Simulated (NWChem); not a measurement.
# BH (SMILES [BH]) at MP2/def2-TZVPPD

Aim: the vertical singlet–triplet gap of BH at MP2/def2-TZVPPD, from 2 runs. 

The results are computed with NWChem 7.3.0.

2 further runs of the same task are left out: 2 set aside as unsound or not needed.

**What is known from experiment.**

The sharpest test is rotational. For ¹¹BH in its ground state, X¹Σ⁺ (v=0), the J=1–0 transition lies at 708309.211 MHz with hyperfine structure removed, uncertain by 9 kHz [5]. It was measured by millimetre-wave spectroscopy with fluorescence detection, in a supersonic beam made by photodissociating diborane in argon [5]. The frequency is close to 2B₀, not B₀ itself.

The same work gives ground-state ¹¹B constants: a quadrupole coupling eq₀Q of −6.43 ± 0.05 MHz and a nuclear spin-rotation constant of 0.410 ± 0.005 MHz [5]. Both test a calculation to about 1%.

Constants for the excited A¹Π (v=0) state come from fitting six components to the optical R(0) line [5] and are much coarser. The ¹¹B quadrupole couplings are eq₀Q = 30 ± 6 MHz and eq₂Q = −27 ± 6 MHz [5], good only for a rough comparison, and the sign and size of eq₂Q depend on the convention used to define it. The nuclear spin–electron orbital constants are 108 ± 11 MHz for ¹¹B and 36 ± 5 MHz for ¹H [5].

Reference works give a bond length of 1.232 Å [4] or 1.233 Å [6], and a harmonic frequency ωₑ of 2366.9 cm⁻¹ [4]. The latter compares directly with a computed harmonic frequency, not with an observed fundamental.

The compiled thermochemistry is looser. The standard enthalpy of formation of the gas is given as 443 ± 8 kJ/mol [1]; an older figure is 449.61 kJ/mol at 298 K [2, 3], with 446.4 kJ/mol at 0 K [3]. The older 298 K figure falls within the uncertainty of the first, so these values cannot separate methods that differ by a few kJ/mol.

The compiled bond enthalpy at 298 K is 79 ± 1 kcal/mol [7], and the atomization energy is 79.1 kcal/mol [8]. Both are old and appear low, since later work gives about 82 kcal/mol.

Zero-point motion, absent from a static calculation, lowers the dissociation energy by roughly 3 kcal/mol and the rotational frequency by roughly 2%.

Sources

[1] a printed reference work, on thermochemical and electrochemical data tables
[2] a printed reference work, on thermochemical data of aluminium and boron compounds
[3] a printed reference work, on gas-phase heats of formation of small molecules
[4] a printed reference work, on ab initio calculations of small molecule properties
[5] "Vibrational branching ratios and hyperfine structure of $^{11}$BH and its suitability for laser cooling" (2014, arXiv:1404.6174)
[6] a printed reference work, on bond force constants and lengths of diatomic molecules
[7] a printed reference work, on ionic radii and diatomic bond strengths tables
[8] a printed reference work, on bond energies and atomization of binary compounds

The runs below aren't set against these values.

## Step 1: The system as given

BH has 2 atoms, charge 0, and is taken as a singlet. SMILES: `[BH]`. Geometry: the measured bond length.

Bond lengths: B1–H2 1.232 Å.

## Step 2: Energy and forces at MP2/def2-TZVPPD

Contents of bh.xyz:

```xyz
2

B      0.000000     0.000000     0.000000
H      0.000000     0.000000     1.232400
```

Contents of run.py:

```python
from ase.io import read
from ase.calculators.nwchem import NWChem

molecule = read('bh.xyz')

calc = NWChem(
    label='bh',
    theory='mp2',
    memory='2200 mb',
    basis='def2-TZVPPD',
    basispar='spherical bse',
    scf={'nopen': '0', 'rhf': None, 'thresh': '1e-08', 'maxiter': '80'},
    mp2={'freeze': 'core 1', 'tight': None},
)
molecule.calc = calc

forces = molecule.get_forces()
print("Total energy (eV):", round(molecule.get_potential_energy(), 6))
print("forces (eV/A):")
for s, f in zip(molecule.symbols, forces):
    print(f"{s:2s} {f[0]:10.5f} {f[1]:10.5f} {f[2]:10.5f}")
```

The run is started by

```
$ export ASE_NWCHEM_COMMAND="nwchem PREFIX.nwi > PREFIX.nwo"
$ python run.py
```

The program printed:

```text
Total energy (eV): -685.826369
forces (eV/A):
B     0.00000   -0.00000    0.13406
H    -0.00000    0.00000   -0.13406
```

The calculator wrote bh.nwi:

```
title "bh"

permanent_dir bh

scratch_dir bh

start bh

geometry units angstrom nocenter noautosym noautoz
  B  0.0000000000000000e+00 0.0000000000000000e+00 0.0000000000000000e+00
  H  0.0000000000000000e+00 0.0000000000000000e+00 1.2323999999999999e+00
end

memory 2200 mb

basis spherical bse noprint
   * library def2-TZVPPD
end

scf
  nopen 0
  rhf
  thresh 1e-08
  maxiter 80
end
mp2
  freeze core 1
  tight
end

task mp2 gradient
```

bh.nwo:

```text
Northwest Computational Chemistry Package (NWChem) 7.3.0
             --------------------------------------------------------

           Job information
           ---------------

    nwchem branch   = 7.3.0
    use scalapack   = T
    input           = bh.nwi
    prefix          = bh.
    data base       = bh/bh.db
    status          = startup
    nproc           =        1

           Memory information
           ------------------

    heap     =     72089594 doubles =      550.0 Mbytes
    stack    =     72089599 doubles =      550.0 Mbytes
    global   =    144179200 doubles =     1100.0 Mbytes (distinct from heap & stack)
    total    =    288358393 doubles =     2200.0 Mbytes
    verify   = yes
    hardfail = no

           Directory information
           ---------------------

  0 permanent = bh
  0 scratch   = bh

[... 27 lines left out ...]
            Nuclear Dipole moment (a.u.)
[... 57 lines left out ...]
 1-e energy   =     -37.010140
[... 7 lines left out ...]
         Quadratically convergent ROHF
[... 3 lines left out ...]
 Final Fock-matrix accuracy:          1.000E-10
[... 13 lines left out ...]
         Total SCF energy =    -25.130440755749
[... 1 line left out ...]
      Two-electron energy =      9.910793682495
[... 4 lines left out ...]
             Final eigenvalues
[... 276 lines left out ...]
 CPHF converged to   9.6D-07 in    7 iters
[... 11 lines left out ...]
 MP2 RHF      natural orbital occupation numbers
[... 57 lines left out ...]
  MP2 natural orbitals output to bh/bh.mp2nos

                         mp2 ENERGY GRADIENTS

    atom               coordinates                        gradient
                 x          y          z           x          y          z
   1 B       0.000000   0.000000   0.000000   -0.000000   0.000000  -0.002607
   2 H       0.000000   0.000000   2.328898    0.000000  -0.000000   0.002607

                 ----------------------------------------
                 |  Time  |  1-e(secs)   |  2-e(secs)   |
                 ----------------------------------------
                 |  CPU   |       0.00   |       1.41   |
                 ----------------------------------------
                 |  WALL  |       0.00   |       1.41   |
                 ----------------------------------------
 -----------------------
 Task  times  cpu:        9.0s     wall:        9.0s
 Total times  cpu:        9.0s     wall:        9.0s
```

It took 11 s on 1 thread of Intel Xeon Platinum 8259CL at 2.50GHz (Skylake/Cascade Lake), shared host; peak memory 0.12 GiB.

## Step 3: The triplet: the energy at UMP2/def2-TZVPPD

Contents of a.xyz:

```xyz
2
borane(1)
B      0.000000     0.000000     0.000000
H      0.000000     0.000000     1.232400
```

Contents of run.py:

```python
from ase.io import read
from ase.calculators.nwchem import NWChem

atoms = read('a.xyz')

calc = NWChem(
    label='a',
    theory='mp2',
    memory='2200 mb',
    basis='def2-TZVPPD',
    basispar='spherical bse',
    scf={'nopen': '2', 'uhf': None, 'thresh': '1e-08', 'maxiter': '80'},
    mp2={'freeze': 'core 1', 'tight': None},
    task='energy',
)
atoms.calc = calc

print(f"energy = {atoms.get_potential_energy():.6f} eV")
```

The run is started by

```
$ export ASE_NWCHEM_COMMAND="nwchem PREFIX.nwi > PREFIX.nwo"
$ python run.py
```

The program printed:

```text
energy = -684.813190 eV
```

The calculator wrote a.nwi:

```
title "a"

permanent_dir a

scratch_dir a

start a

geometry units angstrom nocenter noautosym noautoz
  B  0.0000000000000000e+00 0.0000000000000000e+00 0.0000000000000000e+00
  H  0.0000000000000000e+00 0.0000000000000000e+00 1.2323999999999999e+00
end

memory 2200 mb

basis spherical bse noprint
   * library def2-TZVPPD
end

scf
  nopen 2
  uhf
  thresh 1e-08
  maxiter 80
end
mp2
  freeze core 1
  tight
end

task mp2 energy
```

a.nwo:

```text
Northwest Computational Chemistry Package (NWChem) 7.3.0
             --------------------------------------------------------

           Job information
           ---------------

    nwchem branch   = 7.3.0
    use scalapack   = T
    input           = a.nwi
    prefix          = a.
    data base       = a/a.db
    status          = startup
    nproc           =        1

           Memory information
           ------------------

    heap     =     72089594 doubles =      550.0 Mbytes
    stack    =     72089599 doubles =      550.0 Mbytes
    global   =    144179200 doubles =     1100.0 Mbytes (distinct from heap & stack)
    total    =    288358393 doubles =     2200.0 Mbytes
    verify   = yes
    hardfail = no

           Directory information
           ---------------------

  0 permanent = a
  0 scratch   = a

[... 27 lines left out ...]
            Nuclear Dipole moment (a.u.)
[... 57 lines left out ...]
 1-e energy   =     -37.010140
[... 7 lines left out ...]
         Quadratically convergent UHF
[... 15 lines left out ...]
       Final UHF  results
[... 3 lines left out ...]
      One electron energy =    -37.184504074754
[... 1 line left out ...]
 Nuclear repulsion energy =      2.146937881368
[... 26 lines left out ...]
          Final beta eigenvalues
[... 169 lines left out ...]
                     UHF Final Beta Molecular Orbital Analysis
[... 249 lines left out ...]
 Semi-direct pass number   1 of   1  for UHF beta        at        5.5s
 Done moints_semi at        6.0s
 Done maket at        6.1s
 Done multipass loop at        6.1s

          -------------------------------------------
          SCF energy                 -25.116008131162
          Correlation energy          -0.050412630900
          Singlet pairs                0.000000000000
          Triplet pairs                0.000000000000
          Total MP2 energy           -25.166420762062
          -------------------------------------------

          ---------------------------------------------------
                    Spin Component Scaled (SCS) MP2
          Same spin pairs                     -0.009597611096
          Same spin scaling factor             0.333333333333
          Opposite spin pairs                 -0.040815019804
          Opposite spin scaling fact.          1.200000000000
          SCS-MP2 correlation energy          -0.052177227463
          Total SCS-MP2 energy               -25.168185358626
          ---------------------------------------------------

 -----------------------
 Task  times  cpu:        6.0s     wall:        6.0s
 Total times  cpu:        6.1s     wall:        6.1s
```

Wall time 7.5 s (1 thread of Intel Xeon Platinum 8259CL at 2.50GHz (Skylake/Cascade Lake), shared host); peak memory 0.11 GiB.

## Step 4: Outcome

Level: MP2/def2-TZVPPD, 1 core orbital frozen.

| quantity | value |
| --- | --- |
| singlet: total energy | -25.20365 Eh |
| singlet: dipole moment (of the density that the program reports) | 1.61 D |
| singlet: HOMO energy (Hartree–Fock orbitals) | -9.47 eV |
| singlet: LUMO energy (Hartree–Fock orbitals) | 1.17 eV |
| singlet: HOMO–LUMO gap (Hartree–Fock orbitals) | 10.64 eV |
| singlet: correlation energy (1 core orbital frozen) | -73.2 mEh |
| singlet: largest force on an atom | 0.134 eV/Å |
| triplet: total energy | -25.16642 Eh |
| triplet: HOMO energy (Hartree–Fock orbitals) (highest over α and β) | -8.83 eV |
| triplet: LUMO energy (Hartree–Fock orbitals) (lowest over α and β) | 0.75 eV |
| triplet: correlation energy (1 core orbital frozen) | -50.4 mEh |
| triplet: ⟨S²⟩ of the reference determinant | 2.003 |
| vertical energy of the triplet above the singlet | 1.013 eV |

In words: At this shape the triplet lies 1.01 eV (98 kJ/mol) above the singlet.
